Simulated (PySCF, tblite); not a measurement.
# C₃H₄: changes of charge, electronic excitations, EPR parameters, part 1 of 2

Aim: compute the changes of charge, electronic excitations, EPR parameters of C₃H₄ (`C=C=C`).

Programs: tblite 0.8.0 and PySCF 2.14.0, with routines of our own; each step states its level. All values are computed. Atoms count from 0.

**What was measured.**

**Q: What is the geometry of the gas-phase molecule?**
A: Electron diffraction combined with infrared data gives equilibrium lengths of 1.3082 ± 0.001 Å for C=C and 1.076 ± 0.003 Å for C–H, with an equilibrium H–C–H angle of 118.2 ± 0.5° [2]. The thermally averaged r_g lengths at room temperature are 1.3129 ± 0.0009 Å and 1.102 ± 0.002 Å [2]. An optimised structure belongs beside the equilibrium set, since vibrational averaging lengthens C–H by 0.026 Å. The zero-point average angle, 118.3 ± 0.3° [2], agrees with the equilibrium one.

**Q: How much energy removes one electron?**
A: A reference work gives an adiabatic ionisation energy of 9.65 eV [4], slightly below the usual value of roughly 9.7 eV.

**Q: What is known of double ionisation?**
A: Electron-pair coincidence spectra of an effusive gas beam, taken with 40.8 and 100 eV photons, place the vertical energy of the first band at about 28.5 eV [3]. With the help of calculations, a substructure at 27.7 eV is assigned to the lowest triplet state of the dication, one at 28.6 eV to the lowest singlet and one at 29.5 eV to the second singlet [3]. Earlier charge-exchange experiments, quoted in the same paper, gave 28.2 ± 0.3 eV for the expected triplet ground state [3]. That agrees with the band as a whole but lies 0.5 eV above the substructure assigned to the triplet.

**Q: Where does triple ionisation begin?**
A: With 100 eV photons, the valence signal rises without structure from a possible onset near 50 eV, uncertain by almost 2 eV [3]. This is a threshold estimate, not a vertical energy.

**Q: Which thermochemical values are available?**
A: Reference works give a formation enthalpy of 191.3 kJ/mol for the ideal gas at 298 K [1] and a gas-phase proton affinity of 186.3 kcal/mol [5]. The latter belongs to an older scale, and later evaluations are about 1 kcal/mol lower.

Sources

[1] a printed reference work, on hydrocarbon photochemistry in outer planet atmospheres
[2] a printed reference work, on gas-phase structures of small organic molecules
[3] "Single photon double and triple ionisation of allene" (2021, arXiv:2108.12671)
[4] a printed reference work, on ionization energies and electron affinities of organic molecules
[5] a printed reference work, on ion-molecule reactions and isomeric ion reactivity

Compared below:

From a printed reference work, data compilation, original work of 1997, for the gas of C3H4: ionisation energy 9.65 eV (adiabatic).

How close the calculation comes is told below.

### 1 The starting structure

7 atoms, charge 0, multiplicity 1; geometry from: start built from the parent or by distance geometry.

### 2 Optimising the geometry with GFN2-xTB

The job: settings as JSON, then the geometry in Å.

```
{"job": {"kind": "relax", "xc": "GFN2-xTB", "basis": "xTB"}, "charge": 0, "multiplicity": 1}
C      1.308900     0.004200    -0.006300
C     -0.010100     0.010400    -0.024700
C     -1.278200    -0.022000     0.009200
H      1.782700    -0.659700    -0.686300
H      1.773200     0.696000     0.674000
H     -1.796100     0.650900    -0.695900
H     -1.773700    -0.670100     0.675800
```

Launch:

```
OMP_NUM_THREADS=1 python redox_run.py task.json out
```

The driver reads the jobs from task.json and runs them one after another.

The log of the run:

```text
step      E/eV     max force
  0    -227.72659    3.229
  1    -227.66375    6.517
  2    -227.82017    0.540
  3    -227.83516    0.473
  4    -227.88488    0.469
  5    -227.89355    0.276
  6    -227.89528    0.107
  7    -227.89580    0.067
  8    -227.89605    0.049
  9    -227.89614    0.032
 10    -227.89619    0.020
 11    -227.89622    0.015
 12    -227.89623    0.013
 13    -227.89624    0.013
 14    -227.89626    0.016
 15    -227.89628    0.016
 16    -227.89629    0.011
 17    -227.89629    0.005
```

Step by step: (the energy doesn't fall at every step)

```csv
step,energy from step 0 (eV),largest force (eV/Å)
0,0.0000,3.2285
1,0.0628,6.5173
2,-0.0936,0.5401
3,-0.1086,0.4727
4,-0.1583,0.4688
5,-0.1670,0.2763
6,-0.1687,0.1070
7,-0.1692,0.0667
8,-0.1695,0.0486
9,-0.1696,0.0318
10,-0.1696,0.0201
11,-0.1696,0.0149
12,-0.1696,0.0134
13,-0.1697,0.0130
14,-0.1697,0.0158
15,-0.1697,0.0160
16,-0.1697,0.0107
17,-0.1697,0.0051
```

Distances of close pairs at the start and the end, largest changes first:

```csv
bond,before (Å),after (Å),change (Å)
C0–C1,1.319,1.294,-0.026
C2–H5,1.104,1.078,-0.026
C2–H6,1.054,1.078,+0.025
C1–C2,1.269,1.293,+0.025
C0–H3,1.062,1.078,+0.016
C0–H4,1.076,1.078,+0.002
```

The final coordinates are the input of the step that follows.

### 3 Infrared spectrum with GFN2-xTB

The job: settings as JSON, then the geometry in Å.

```
{"job": {"kind": "ir", "xc": "GFN2-xTB", "basis": "xTB"}, "charge": 0, "multiplicity": 1}
C      1.294561     0.012174    -0.008787
C      0.001098     0.001894    -0.008935
C     -1.292346    -0.009185    -0.007173
H      1.867301    -0.637063    -0.651306
H      1.855885     0.671187     0.633821
H     -1.867527     0.628210    -0.659285
H     -1.852305    -0.657407     0.647510
```

The log of the run:

```text
mode    cm-1     km/mol
  1     324.5      0.60
  2     324.5      0.59
  3     829.2     43.74
  4     829.4     43.71
  5     848.2      0.00
  6     977.1      0.03
  7     977.4      0.03
  8    1161.4      0.00
  9    1371.3      2.46
 10    1445.1      0.00
 11    2105.3    155.88
 12    3077.5     27.04
 13    3078.2      0.46
 14    3085.0     19.41
 15    3085.3     19.40
ZPE 140.677  H(298)-E 153.486  G(298)-E 80.540 kJ/mol  S 244.66 J/(mol K)
```

Which atoms move in the most intense modes:

```csv
cm⁻¹,km/mol,atoms
324,0.6,"C1 56 %, C0 12 %, H6 11 %, H5 11 %"
829,43.7,"H4 34 %, H3 34 %, C0 20 %"
829,43.7,"H5 34 %, H6 34 %, C2 20 %"
1371,2.5,"H4 23 %, H3 23 %, H6 23 %, H5 23 %"
2105,155.9,"C1 68 %, C0 15 %, C2 15 %"
3078,27.0,"H3 31 %, H4 29 %, H6 18 %, H5 18 %"
3085,19.4,"H5 45 %, H6 45 %"
3085,19.4,"H4 46 %, H3 44 %"
```

### 4 Geometry optimisation at PBE0-D3(BJ)/def2-SVP

Settings changed since step 3:

```diff
@@ -1,2 +1,2 @@
-{"job": {"kind": "ir", "xc": "GFN2-xTB", "basis": "xTB"}, "charge": 0, "multiplicity": 1}
+{"job": {"xc": "PBE0", "basis": "def2-SVP", "d3": "d3bj", "grid": 1, "kind": "geom"}, "charge": 0, "multiplicity": 1}
 C      1.294561     0.012174    -0.008787
```

The log of the run:

```text
step   0  E = -116.42356078  max force = 0.008878
step   1  E = -116.42490047  max force = 0.001713
step   2  E = -116.42490449  max force = 0.000068
optimisation converged
```

Run time: 4.2 s. Hardware: 1 thread of Arm Neoverse N1, shared host.

The steps of the relaxation:

```csv
step,energy from step 0 (eV),largest force component (eV/Å)
0,0.0000,0.4565
1,-0.0365,0.0881
2,-0.0366,0.0035
```

Close pairs (by a distance rule), those that changed most:

```csv
bond,before (Å),after (Å),change (Å)
C0–H4,1.078,1.095,+0.017
C2–H5,1.078,1.095,+0.017
C2–H6,1.078,1.095,+0.017
C0–H3,1.078,1.095,+0.017
C1–C2,1.293,1.308,+0.014
C0–C1,1.294,1.308,+0.014
```

The next job starts from the end point, and lists it.

```csv
at the end point,value
point group (found at 0.08 Å tolerance),D2d
"rotational constants (GHz, main isotopes)","142.8, 8.871, 8.871"
dipole moment (D),0.00
```

### 5 Harmonic vibrations (C3H4): PBE0-D3(BJ)/def2-SVP

The job: settings as JSON, then the geometry in Å.

```
{"job": {"xc": "PBE0", "basis": "def2-SVP", "d3": "d3bj", "grid": 2, "kind": "hessian"}, "charge": 0, "multiplicity": 1}
C      1.308575     0.012859    -0.008524
C      0.000962     0.001161    -0.007427
C     -1.306650    -0.010608    -0.006167
H      1.880666    -0.650313    -0.665712
H      1.869747     0.686131     0.647808
H     -1.879917     0.641010    -0.673809
H     -1.866647    -0.672451     0.662672
```

The log of the run:

```text
coarse grid: 5744 points
cycle   1  E = -116.3889538879  dE =  2.028e-01  |g| = 2.412e-01  |ddm| = 2.776e+00
cycle   2  E = -116.3937761206  dE = -4.822e-03  |g| = 2.121e-01  |ddm| = 4.582e-01
cycle   3  E = -116.4063448466  dE = -1.257e-02  |g| = 1.054e-02  |ddm| = 2.183e-01
cycle   4  E = -116.4063196371  dE =  2.521e-05  |g| = 1.511e-02  |ddm| = 2.661e-02
cycle   5  E = -116.4063779528  dE = -5.832e-05  |g| = 3.716e-04  |ddm| = 1.283e-02
cycle   6  E = -116.4063779974  dE = -4.460e-08  |g| = 9.299e-05  |ddm| = 8.889e-04
final grid: 55112 points
cycle   7  E = -116.4249130377  dE = -8.491e-06  |g| = 4.171e-03  |ddm| = 1.227e-02
cycle   8  E = -116.4249140122  dE = -9.746e-07  |g| = 3.799e-03  |ddm| = 8.257e-03
cycle   9  E = -116.4249182185  dE = -4.206e-06  |g| = 3.897e-04  |ddm| = 4.020e-03
cycle  10  E = -116.4249182555  dE = -3.703e-08  |g| = 4.593e-05  |ddm| = 3.780e-04
cycle  11  E = -116.4249182561  dE = -6.163e-10  |g| = 7.504e-06  |ddm| = 5.013e-05
cycle  12  E = -116.4249182561  dE = -1.162e-11  |g| = 1.163e-06  |ddm| = 6.283e-06
converged SCF energy = -116.4249182561

mode    cm-1
  1     373.5
  2     373.5
  3     861.5
  4     861.5
  5     876.5
  6     990.8
  7     990.8
  8    1116.3
  9    1384.9
 10    1462.9
 11    2094.2
 12    3150.7
 13    3153.8
 14    3245.4
 15    3245.4
ZPE 144.639  H(298)-E 157.100  G(298)-E 84.688 kJ/mol  S 242.87 J/(mol K)
```

Run time: 34 s. Hardware: 1 thread of Arm Neoverse N1, shared host; peak memory 0.88 GiB.

Zero-point energy 144.64 kJ/mol (xTB gave 140.68).

### 6 Single point (C3H4): wB97X-D3(BJ)/ma-def2-TZVP

Geometry: PBE0-D3(BJ)/def2-SVP.

Settings changed since step 5:

```diff
@@ -1,2 +1,2 @@
-{"job": {"xc": "PBE0", "basis": "def2-SVP", "d3": "d3bj", "grid": 2, "kind": "hessian"}, "charge": 0, "multiplicity": 1}
+{"job": {"kind": "sp", "xc": "wB97X", "basis": "ma-def2-TZVP", "d3": "d3bj", "grid": 2}, "charge": 0, "multiplicity": 1}
 C      1.308575     0.012859    -0.008524
```

The log of the run:

```text
coarse grid: 5744 points
cycle   1  E = -116.7519351924  dE =  2.953e-01  |g| = 1.744e-01  |ddm| = 1.971e+00
cycle   2  E = -116.7617441678  dE = -9.809e-03  |g| = 6.357e-02  |ddm| = 2.906e-01
cycle   3  E = -116.7628317407  dE = -1.088e-03  |g| = 2.080e-02  |ddm| = 8.072e-02
cycle   4  E = -116.7629885820  dE = -1.568e-04  |g| = 2.707e-03  |ddm| = 3.530e-02
cycle   5  E = -116.7629947183  dE = -6.136e-06  |g| = 8.474e-04  |ddm| = 9.944e-03
final grid: 55112 points
cycle   6  E = -116.7540949964  dE = -1.686e-05  |g| = 1.468e-03  |ddm| = 6.490e-02
cycle   7  E = -116.7540954129  dE = -4.165e-07  |g| = 7.190e-04  |ddm| = 4.003e-03
cycle   8  E = -116.7540955335  dE = -1.206e-07  |g| = 1.159e-04  |ddm| = 6.988e-04
cycle   9  E = -116.7540955380  dE = -4.553e-09  |g| = 7.361e-05  |ddm| = 2.345e-04
converged SCF energy = -116.7540955380
```

Run time: 3.4 s. Hardware: 1 thread of Arm Neoverse N1, shared host; peak memory 0.49 GiB.

### 7 Single point (C3H4+ (doublet)): wB97X-D3(BJ)/ma-def2-TZVP

Geometry: PBE0-D3(BJ)/def2-SVP, that of another charge or spin state.

Settings changed since step 6:

```diff
@@ -1,2 +1,2 @@
-{"job": {"kind": "sp", "xc": "wB97X", "basis": "ma-def2-TZVP", "d3": "d3bj", "grid": 2}, "charge": 0, "multiplicity": 1}
+{"job": {"kind": "sp", "xc": "wB97X", "basis": "ma-def2-TZVP", "d3": "d3bj", "grid": 2}, "charge": 1, "multiplicity": 2}
 C      1.308575     0.012859    -0.008524
```

The log of the run:

```text
final grid: 55112 points
cycle   1  E = -116.3698126674  dE = -2.935e-02  |g| = 1.515e-01  |ddm| = 2.916e-01
cycle   2  E = -116.3759502496  dE = -6.138e-03  |g| = 1.047e-01  |ddm| = 2.025e-01
cycle   3  E = -116.3814131056  dE = -5.463e-03  |g| = 1.770e-02  |ddm| = 8.623e-02
cycle   4  E = -116.3816323390  dE = -2.192e-04  |g| = 6.003e-03  |ddm| = 1.365e-02
cycle   5  E = -116.3817608371  dE = -1.285e-04  |g| = 2.927e-03  |ddm| = 1.630e-02
cycle   6  E = -116.3817840342  dE = -2.320e-05  |g| = 1.863e-03  |ddm| = 5.213e-03
cycle   7  E = -116.3817950607  dE = -1.103e-05  |g| = 6.974e-04  |ddm| = 4.965e-03
cycle   8  E = -116.3817968714  dE = -1.811e-06  |g| = 2.350e-04  |ddm| = 2.171e-03
cycle   9  E = -116.3817971625  dE = -2.911e-07  |g| = 1.549e-04  |ddm| = 7.389e-04
cycle  10  E = -116.3817973426  dE = -1.802e-07  |g| = 1.399e-04  |ddm| = 4.606e-04
cycle  11  E = -116.3817975254  dE = -1.828e-07  |g| = 1.355e-04  |ddm| = 4.878e-04
cycle  12  E = -116.3817978690  dE = -3.436e-07  |g| = 1.309e-04  |ddm| = 9.375e-04
cycle  13  E = -116.3817990068  dE = -1.138e-06  |g| = 1.175e-04  |ddm| = 3.368e-03
cycle  14  E = -116.3818011320  dE = -2.125e-06  |g| = 7.894e-05  |ddm| = 8.169e-03
cycle  15  E = -116.3818024380  dE = -1.306e-06  |g| = 5.346e-05  |ddm| = 9.124e-03
cycle  16  E = -116.3818026276  dE = -1.896e-07  |g| = 3.127e-05  |ddm| = 3.159e-03
cycle  17  E = -116.3818026571  dE = -2.953e-08  |g| = 1.617e-05  |ddm| = 8.555e-04
cycle  18  E = -116.3818026826  dE = -2.545e-08  |g| = 1.294e-05  |ddm| = 1.913e-03
cycle  19  E = -116.3818026830  dE = -3.743e-10  |g| = 4.335e-06  |ddm| = 1.438e-04
converged SCF energy = -116.3818026830
```

Wall time 13 s (1 thread of Arm Neoverse N1, shared host); peak memory 0.5 GiB.

### 8 Optimising the geometry with GFN2-xTB

This step treats C₃H₄+ (doublet), labelled `[CH2][C+]=C` (the label fixes atoms and charge, not where charge and spin sit).

The job: settings as JSON, then the geometry in Å.

```
{"job": {"kind": "relax", "xc": "GFN2-xTB", "basis": "xTB"}, "charge": 1, "multiplicity": 2}
C      1.324800     0.006700    -0.013800
C     -0.009800     0.009800    -0.030400
C     -1.289200    -0.018200    -0.003000
H      1.878200    -0.635700    -0.686300
H      1.866500     0.682300     0.659100
H     -1.890900     0.639300    -0.682600
H     -1.866200    -0.666600     0.651700
```

The log of the run:

```text
step      E/eV     max force
  0    -213.40780    0.860
  1    -213.42662    0.446
  2    -213.43689    0.391
  3    -213.45149    0.610
  4    -213.48564    1.376
  5    -213.51907    1.401
  6    -213.59957    1.052
  7    -213.66043    0.814
  8    -213.70548    0.831
  9    -213.73376    0.614
 10    -213.75958    0.502
 11    -213.78087    0.370
 12    -213.79229    0.229
 13    -213.79533    0.139
 14    -213.79656    0.132
 15    -213.79787    0.121
 16    -213.79859    0.059
 17    -213.79881    0.033
 18    -213.79886    0.023
 19    -213.79890    0.019
 20    -213.79894    0.015
 21    -213.79895    0.004
```

Step by step:

```csv
step,energy from step 0 (eV),largest force (eV/Å)
0,0.0000,0.8605
1,-0.0188,0.4460
2,-0.0291,0.3911
3,-0.0437,0.6104
4,-0.0778,1.3764
5,-0.1113,1.4008
6,-0.1918,1.0518
7,-0.2526,0.8139
8,-0.2977,0.8310
9,-0.3260,0.6141
10,-0.3518,0.5018
11,-0.3731,0.3699
12,-0.3845,0.2289
13,-0.3875,0.1389
14,-0.3888,0.1321
15,-0.3901,0.1215
16,-0.3908,0.0588
17,-0.3910,0.0333
18,-0.3911,0.0232
19,-0.3911,0.0191
20,-0.3911,0.0150
21,-0.3911,0.0042
```

Close pairs (by a distance rule), those that changed most:

```csv
bond,before (Å),after (Å),change (Å)
C0–C1,1.335,1.298,-0.036
C2–H5,1.121,1.088,-0.033
C1–C2,1.280,1.298,+0.018
C0–H4,1.097,1.089,-0.008
C0–H3,1.082,1.088,+0.006
C2–H6,1.087,1.088,+0.001
```

The end geometry stands in the next job.

### 9 Vibrational analysis with GFN2-xTB

The job: settings as JSON, then the geometry in Å.

```
{"job": {"kind": "ir", "xc": "GFN2-xTB", "basis": "xTB"}, "charge": 1, "multiplicity": 2}
C      1.300178     0.014632    -0.016597
C      0.001818     0.001809    -0.015918
C     -1.296553    -0.009867    -0.013853
H      1.896829    -0.377958    -0.837923
H      1.888940     0.419027     0.804791
H     -1.893365     0.355499    -0.847281
H     -1.884445    -0.385543     0.821465
```

The log of the run:

```text
mode    cm-1     km/mol
  1     317.3     31.89
  2     356.6     21.78
  3     717.1      0.47
  4     720.7      0.00
  5     802.1     90.70
  6     805.0    134.29
  7     874.8      0.09
  8    1102.8      0.00
  9    1163.4    371.80
 10    1294.5      0.00
 11    1788.0    133.52
 12    2959.7    118.08
 13    2961.6    156.05
 14    2965.5    403.48
 15    2986.3      0.71
ZPE 130.485  H(298)-E 143.642  G(298)-E 68.547 kJ/mol  S 251.87 J/(mol K)
```

The strongest bands and the atoms that carry them (share of the mass-weighted mode):

```csv
cm⁻¹,km/mol,atoms
317,31.9,"C1 46 %, H6 11 %, H5 11 %, H3 11 %"
802,90.7,"H6 17 %, H5 17 %, C1 15 %, H4 14 %"
805,134.3,"H3 19 %, H4 19 %, H6 17 %, H5 17 %"
1163,371.8,"H4 23 %, H3 23 %, H6 23 %, H5 23 %"
1788,133.5,"C1 70 %, C2 13 %, C0 13 %"
2960,118.1,"H4 49 %, H3 40 %"
2962,156.1,"H6 51 %, H5 38 %"
2966,403.5,"H3 29 %, H5 28 %, H4 22 %, H6 16 %"
```

### 10 Geometry optimisation at PBE0-D3(BJ)/def2-SVP

This step treats C3H4+ (doublet), labelled `[CH2][C+]=C` (the label fixes atoms and charge, not where charge and spin sit).

Settings changed since step 9:

```diff
@@ -1,2 +1,2 @@
-{"job": {"kind": "ir", "xc": "GFN2-xTB", "basis": "xTB"}, "charge": 1, "multiplicity": 2}
+{"job": {"xc": "PBE0", "basis": "def2-SVP", "d3": "d3bj", "grid": 1, "kind": "geom"}, "charge": 1, "multiplicity": 2}
 C      1.300178     0.014632    -0.016597
```

The log of the run:

```text
step   0  E = -116.07494328  max force = 0.019328
step   1  E = -116.07701958  max force = 0.001008
step   2  E = -116.07703967  max force = 0.000145
step   3  E = -116.07703974  max force = 0.000007
optimisation converged
```

It took 8.4 s on 1 thread of Arm Neoverse N1, shared host.

The steps of the relaxation:

```csv
step,energy from step 0 (eV),largest force component (eV/Å)
0,0.0000,0.9939
1,-0.0565,0.0518
2,-0.0570,0.0075
3,-0.0570,0.0004
```

Distances of close pairs at the start and the end, largest changes first:

```csv
bond,before (Å),after (Å),change (Å)
C0–C1,1.298,1.318,+0.020
C1–C2,1.298,1.318,+0.020
C2–H5,1.088,1.103,+0.015
C2–H6,1.088,1.103,+0.015
C0–H3,1.088,1.103,+0.015
C0–H4,1.089,1.103,+0.015
```

The end geometry stands in the next job.

```csv
at the end point,value
point group (found at 0.08 Å tolerance),D2
"rotational constants (GHz, main isotopes)","140.0, 8.919, 8.562"
⟨S²⟩,0.765
```

### 11 Harmonic vibrations (C3H4+ (doublet), [CH2][C+]=C): PBE0-D3(BJ)/def2-SVP

The job: settings as JSON, then the geometry in Å.

```
{"job": {"xc": "PBE0", "basis": "def2-SVP", "d3": "d3bj", "grid": 2, "kind": "hessian"}, "charge": 1, "multiplicity": 2}
C      1.319810     0.015112    -0.015908
C      0.001500     0.002256    -0.014725
C     -1.316804    -0.010532    -0.013499
H      1.889717    -0.386408    -0.870741
H      1.883263     0.427666     0.837947
H     -1.887963     0.362125    -0.880473
H     -1.879017    -0.394153     0.854539
```

The log of the run:

```text
coarse grid: 5744 points
cycle   1  E = -116.0444270369  dE =  5.047e-01  |g| = 1.295e-01  |ddm| = 1.929e+00
cycle   2  E = -116.0447640687  dE = -3.370e-04  |g| = 1.600e-01  |ddm| = 3.692e-01
cycle   3  E = -116.0580697562  dE = -1.331e-02  |g| = 2.805e-02  |ddm| = 1.439e-01
cycle   4  E = -116.0585666944  dE = -4.969e-04  |g| = 1.095e-02  |ddm| = 4.014e-02
cycle   5  E = -116.0586586947  dE = -9.200e-05  |g| = 2.686e-03  |ddm| = 1.289e-02
cycle   6  E = -116.0586758680  dE = -1.717e-05  |g| = 1.040e-03  |ddm| = 7.161e-03
cycle   7  E = -116.0586786995  dE = -2.832e-06  |g| = 4.208e-04  |ddm| = 3.367e-03
final grid: 55112 points
cycle   8  E = -116.0770390620  dE = -9.252e-06  |g| = 2.375e-03  |ddm| = 8.716e-03
cycle   9  E = -116.0770407237  dE = -1.662e-06  |g| = 1.921e-03  |ddm| = 4.258e-03
cycle  10  E = -116.0770428028  dE = -2.079e-06  |g| = 1.429e-04  |ddm| = 1.793e-03
cycle  11  E = -116.0770428764  dE = -7.357e-08  |g| = 1.215e-04  |ddm| = 5.512e-04
cycle  12  E = -116.0770428978  dE = -2.150e-08  |g| = 5.301e-05  |ddm| = 2.686e-04
cycle  13  E = -116.0770429049  dE = -7.060e-09  |g| = 1.250e-05  |ddm| = 2.284e-04
cycle  14  E = -116.0770429051  dE = -1.813e-10  |g| = 1.301e-05  |ddm| = 3.521e-05
cycle  15  E = -116.0770429052  dE = -1.196e-10  |g| = 2.037e-06  |ddm| = 1.576e-05
cycle  16  E = -116.0770429052  dE = -5.940e-12  |g| = 1.527e-07  |ddm| = 4.708e-06
converged SCF energy = -116.0770429052

mode    cm-1
  1     315.2
  2     344.2
  3     746.8
  4     790.3
  5     888.7
  6     914.5
  7     964.7
  8    1074.1
  9    1304.1
 10    1373.5
 11    1657.1
 12    3082.6
 13    3101.6
 14    3194.7
 15    3197.5
ZPE 137.270  H(298)-E 150.191  G(298)-E 75.236 kJ/mol  S 251.40 J/(mol K)
```

It took 72 s on 1 thread of Arm Neoverse N1, shared host; peak memory 0.98 GiB.

Zero-point energy 137.27 kJ/mol (xTB gave 130.49).

### 12 Single point (C3H4): wB97X-D3(BJ)/ma-def2-TZVP

Geometry: PBE0-D3(BJ)/def2-SVP, that of another charge or spin state.

Settings changed since step 11:

```diff
@@ -1,2 +1,2 @@
-{"job": {"xc": "PBE0", "basis": "def2-SVP", "d3": "d3bj", "grid": 2, "kind": "hessian"}, "charge": 1, "multiplicity": 2}
+{"job": {"kind": "sp", "xc": "wB97X", "basis": "ma-def2-TZVP", "d3": "d3bj", "grid": 2}, "charge": 0, "multiplicity": 1}
 C      1.319810     0.015112    -0.015908
```

The log of the run:

```text
coarse grid: 5744 points
cycle   1  E = -116.7272127004  dE =  2.659e-01  |g| = 1.808e-01  |ddm| = 1.969e+00
cycle   2  E = -116.7374257470  dE = -1.021e-02  |g| = 8.099e-02  |ddm| = 2.803e-01
cycle   3  E = -116.7388779306  dE = -1.452e-03  |g| = 2.973e-02  |ddm| = 7.335e-02
cycle   4  E = -116.7391700903  dE = -2.922e-04  |g| = 1.300e-02  |ddm| = 4.532e-02
cycle   5  E = -116.7392209997  dE = -5.091e-05  |g| = 3.225e-03  |ddm| = 1.151e-02
cycle   6  E = -116.7392325293  dE = -1.153e-05  |g| = 1.415e-03  |ddm| = 8.955e-03
cycle   7  E = -116.7392347076  dE = -2.178e-06  |g| = 3.101e-04  |ddm| = 4.103e-03
final grid: 55112 points
cycle   8  E = -116.7300105813  dE = -1.676e-05  |g| = 1.421e-03  |ddm| = 5.925e-02
cycle   9  E = -116.7300110192  dE = -4.378e-07  |g| = 6.885e-04  |ddm| = 3.581e-03
cycle  10  E = -116.7300111312  dE = -1.120e-07  |g| = 1.195e-04  |ddm| = 6.471e-04
cycle  11  E = -116.7300111378  dE = -6.548e-09  |g| = 5.213e-05  |ddm| = 2.472e-04
converged SCF energy = -116.7300111378
```

Run time: 3.3 s. Hardware: 1 thread of Arm Neoverse N1, shared host; peak memory 0.49 GiB.

(Continued in part 2 of 2.)
